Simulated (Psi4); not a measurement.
# SF2 (sulfur difluoride): OMP2/def2-TZVP (density fitting for correlation)

Aim: the vertical ionisation energy of SF2 (sulfur difluoride) at OMP2/def2-TZVP (density fitting for correlation), from 2 runs. 

The results are computed with Psi4 1.11.

3 further runs of the same task are left out: 3 set aside as unsound or not needed.

**What is known from experiment.**

Sulfur difluoride (SF$_2$), free molecule

Sulfur difluoride is a bent triatomic molecule with a singlet ground state, $\tilde{X}\,^1A_1$ [5]. The data below refer to the gas, except for one set of vibrational frequencies measured in a matrix.

Microwave spectroscopy gives an S–F bond length of $1.5921$ Å and an F–S–F angle of $98.20^\circ$, as compiled in a reference work [2]. A second compilation lists $158.8$ pm and $98^\circ$ [1]. The two lengths differ by about $0.4$ pm, while the angles agree to the nearest degree.

The electric dipole moment is tabulated as $3.50 \times 10^{-30}$ C m [3] and as $1.05$ D [4], which are the same value to the precision quoted.

For the vibrational fundamentals of the ground state, a compilation of gas-phase spectroscopy gives $840$ cm$^{-1}$ for the symmetric stretch $\nu_1$, $357$ cm$^{-1}$ for the bend $\nu_2$ and $809$ cm$^{-1}$ for the antisymmetric stretch $\nu_3$ [7]. Later high-resolution work on the gas places $\nu_3$ a few wavenumbers higher. Compiled values for the matrix-isolated molecule are $825.4$, $357.5$ and $799.2$ cm$^{-1}$ in the same order [6]. The matrix values of the two stretches are thus lower by about $15$ and $10$ cm$^{-1}$, whereas the bend is almost unchanged. Anharmonicity puts the observed stretching fundamentals below the corresponding harmonic frequencies, by roughly $10$ cm$^{-1}$.

Three $5p$ Rydberg states have been observed by mass-selective (3+1) resonance-enhanced multiphoton ionization of $^{32}$SF$_2$, made by a pulsed discharge through SF$_6$ and argon in a molecular beam [5]. Their 0–0 band origins, given as three-photon energies above the vibrationless level of the ground state, are $71837$ cm$^{-1}$ for $\tilde{K}(5p_1)$, $72134$ cm$^{-1}$ for $\tilde{L}(5p_2)$ and $72336$ cm$^{-1}$ for $\tilde{M}(5p_3)$ [5]. These are energies between vibrational levels, and neither vertical excitation energies nor maxima of one-photon absorption. The symmetric S–F stretch, read from the band intervals of each progression, is $915$ cm$^{-1}$ in $\tilde{K}$, $912$ cm$^{-1}$ in $\tilde{L}$ and $926$ cm$^{-1}$ in $\tilde{M}$ [5]. These three frequencies describe the excited states and are to be compared with calculations on those states, not on the ground state.

Sources

[1] a printed reference work, on bonding and geometry of period 3 fluorides
[2] a printed reference work, on gas-phase molecular structures of inorganic molecules
[3] a printed reference work, on dipole and quadrupole moments of gas molecules
[4] a printed reference work, on electric dipole moments of small molecules
[5] "Observation of the 5p Rydberg states of sulfur difluoride radical by resonance-enhanced multiphoton ionization spectroscopy" (2008, arXiv:0808.1200)
[6] a printed reference work, on vibrational frequencies of triatomic metal halide molecules
[7] a printed reference work, on vibrational frequencies of triatomic metal halides

This is context; the session makes no direct comparison.

**1. The molecule**

SF2 has 3 atoms, charge 0, and is taken as a singlet. SMILES: `FSF`. Geometry: relaxed at PBE0-D4/def2-TZVP.

Bond lengths: F1–S2 1.590 Å, S2–F3 1.590 Å. Angles: F1–S2–F3 98.6°.

**2. The energy at OMP2/def2-TZVP (density fitting for correlation)**

File f2s.xyz:

```xyz
3
F2S
F      0.440140     1.116450     0.365400
S     -0.601990     0.126530    -0.315250
F      0.161840    -1.242970    -0.050150
```

File f2s_ase.py:

```python
import numpy as np
from ase.calculators.psi4 import Psi4
from ase.io import read

mol = read('f2s.xyz')
calc = Psi4(atoms=mol, method='omp2', basis='def2-TZVP', memory='2200MB', num_threads=1, charge=0, multiplicity=1, label='f2s')
calc.psi4.set_options({'puream': True, 'e_convergence': 1e-09, 'd_convergence': 1e-08, 'scf_type': 'pk', 'num_frozen_docc': 7})
mol.calc = calc

print(f'energy: {mol.get_potential_energy():.6f} eV')
```

On the command line:

```bash
$ python f2s_ase.py
```

f2s.dat:

```text
[...]
  Running in c1 symmetry.
[...]
  Nuclear repulsion =  113.601141047721853
[...]
  Multiplicity = 1
[...]
  Nalpha       = 17
  Nbeta        = 17
[...]
    Number of basis functions: 99
[...]
   @RHF iter   1:  -596.39668458310416   -4.22781e-01   3.89350e-03 ADIIS/DIIS
[...]
   @RHF iter  11:  -596.44961977484877   -1.93268e-12   2.94880e-09 DIIS
[...]
    Orbital Energies [Eh]
    ---------------------
    Doubly Occupied:
       1A    -92.112866     2A    -26.346784     3A    -26.346772
       4A     -9.102481     5A     -6.783522     6A     -6.782023
       7A     -6.779677     8A     -1.672335     9A     -1.630622
      10A     -0.986651    11A     -0.775199    12A     -0.751412
      13A     -0.749702    14A     -0.705347    15A     -0.671274
      16A     -0.603687    17A     -0.396210
[...]
  @RHF Final Energy:  -596.44961977484877
   => Energetics <=
    Nuclear Repulsion Energy =            113.6011410477218533
    One-Electron Energy =               -1053.7083945491501709
    Two-Electron Energy =                 343.6576337265795473
    Total Energy =                       -596.4496197748487702
[...]
 Multipole Moments:
 ------------------------------------------------------------------------------------
     Multipole            Electronic (a.u.)      Nuclear  (a.u.)        Total (a.u.)
 ------------------------------------------------------------------------------------
 L = 1.  Multiply by 2.5417464519 to convert [e a0] to [Debye]
 Dipole X            :          0.3031656           -0.7914226           -0.4882570
 Dipole Y            :         -0.0637286            0.1663427            0.1026141
 Dipole Z            :          0.1587616           -0.4144543           -0.2556927
 Magnitude           :                                                    0.5606276
[...]
	Warning: cc_lambda option is changed to TRUE
	For this residual convergence, default PCG convergence is:     1.00e-07
[...]
	DF-MP2 Total Energy (a.u.)         :  -597.11690000894646
[...]
	DF-MP2 Total Energy (a.u.)         :  -597.12887804607965
[...]
	DF-OMP2 Total Energy (a.u.)        :  -597.12887804611069
[...]
```

The script printed:

```text
energy: -16248.704407 eV
```

Run time: 52 s. Hardware: 1 thread of Intel Xeon at 2.50GHz (Skylake/Cascade Lake), shared host; peak memory 0.4 GiB.

**3. The doublet cation at the same level**

File f2s.dat:

```
memory 2.2 GB

molecule molecule1 {
  1 2
  F
  S 1 1.590365
  F 2 1.59036 1 98.62365
  symmetry c1
}

set globals {
  reference       uhf
  puream          true
  e_convergence   1e-09
  d_convergence   1e-08
  scf_type        pk
  num_frozen_docc 7
  maxiter         100
}

energy("omp2/def2-TZVP")
print_variables()
```

On the command line:

```bash
$ psi4 -n 1 f2s.dat f2s.out
```

f2s.out:

```text
[...]
  Running in c1 symmetry.
[...]
  Nuclear repulsion =  113.601138216877061
[...]
  Multiplicity = 2
[...]
  Nalpha       = 17
  Nbeta        = 16
[...]
    Number of basis functions: 99
[...]
   @UHF iter   1:  -595.97288696343890    1.01613e-03   5.01679e-03 ADIIS/DIIS
[...]
   @UHF iter  15:  -596.09721792719506   -3.52429e-12   6.13742e-09 DIIS
[...]
   @S^2 Observed:                7.743177792E-01
[...]
    Orbital Energies [Eh]
    ---------------------
    Alpha Occupied:
       1A    -92.543075     2A    -26.672226     3A    -26.672213
       4A     -9.521429     5A     -7.217617     6A     -7.197811
       7A     -7.194863     8A     -1.990926     9A     -1.943025
      10A     -1.352646    11A     -1.083324    12A     -1.083016
      13A     -1.062843    14A     -1.019705    15A     -0.972396
      16A     -0.936671    17A     -0.811441
    Alpha Virtual:
      18A     -0.223649    19A     -0.187299    20A      0.091622
      21A      0.120599    22A      0.140311    23A      0.180644
      24A      0.184627    25A      0.189924    26A      0.263104
[...]
  @UHF Final Energy:  -596.09721792719506
   => Energetics <=
    Nuclear Repulsion Energy =            113.6011382168770609
    One-Electron Energy =               -1042.0224016432466669
    Two-Electron Energy =                 332.3240454991744741
    Total Energy =                       -596.0972179271950608
  UHF NO Occupations:
  HONO-2 :   15  A 1.9993348
  HONO-1 :   16  A 1.9889681
[...]
 Multipole Moments:
 ------------------------------------------------------------------------------------
     Multipole            Electronic (a.u.)      Nuclear  (a.u.)        Total (a.u.)
 ------------------------------------------------------------------------------------
 L = 1.  Multiply by 2.5417464519 to convert [e a0] to [Debye]
 Dipole X            :         -0.2502107           -0.6890614           -0.9392721
 Dipole Y            :         -0.2151346           -0.5924411           -0.8075757
 Dipole Z            :         -0.0000000            0.0000000           -0.0000000
 Magnitude           :                                                    1.2387133
[...]
	Warning: cc_lambda option is changed to TRUE
	For this residual convergence, default PCG convergence is:     1.00e-07
[...]
	DF-SCS-MP2 Total Energy (a.u.)     :  -596.72810197106128
	DF-SOS-MP2 Total Energy (a.u.)     :  -596.71923827725516
[...]
	DF-SCS-OMP2 Total Energy (a.u.)    :  -596.74419712438271
	DF-SOS-OMP2 Total Energy (a.u.)    :  -596.68215746075521
	DF-SCS(N)-OMP2 Total Energy (a.u.) :  -596.39960673108408
[...]
	DF-OMP2 Total Energy (a.u.)        :  -596.76658975942598
[...]
```

Run time: 2 min. Hardware: 1 thread of Intel Xeon at 2.50GHz (Skylake/Cascade Lake), shared host; peak memory 0.39 GiB.

**4. Results**

At OMP2/def2-TZVP (density fitting for correlation), 7 core orbitals frozen:

| quantity | value |
| --- | --- |
| singlet SF2: total energy | -597.12888 Eh |
| singlet SF2: HOMO energy (Hartree–Fock orbitals) | -10.78 eV |
| singlet SF2: LUMO energy (Hartree–Fock orbitals) | 2.48 eV |
| singlet SF2: HOMO–LUMO gap (Hartree–Fock orbitals) | 13.26 eV |
| singlet SF2: correlation energy (7 core orbitals frozen) | -679.3 mEh |
| doublet cation: total energy | -596.76659 Eh |
| doublet cation: HOMO energy (Hartree–Fock orbitals) (highest over α and β) | -22.08 eV |
| doublet cation: LUMO energy (Hartree–Fock orbitals) (lowest over α and β) | -8.49 eV |
| doublet cation: correlation energy (7 core orbitals frozen) | -669.4 mEh |
| doublet cation: ⟨S²⟩ of the reference determinant | 0.774 |
| vertical ionisation energy (to the doublet cation) | 9.858 eV |

What this shows: Removing an electron at fixed nuclei costs 9.86 eV (951 kJ/mol).
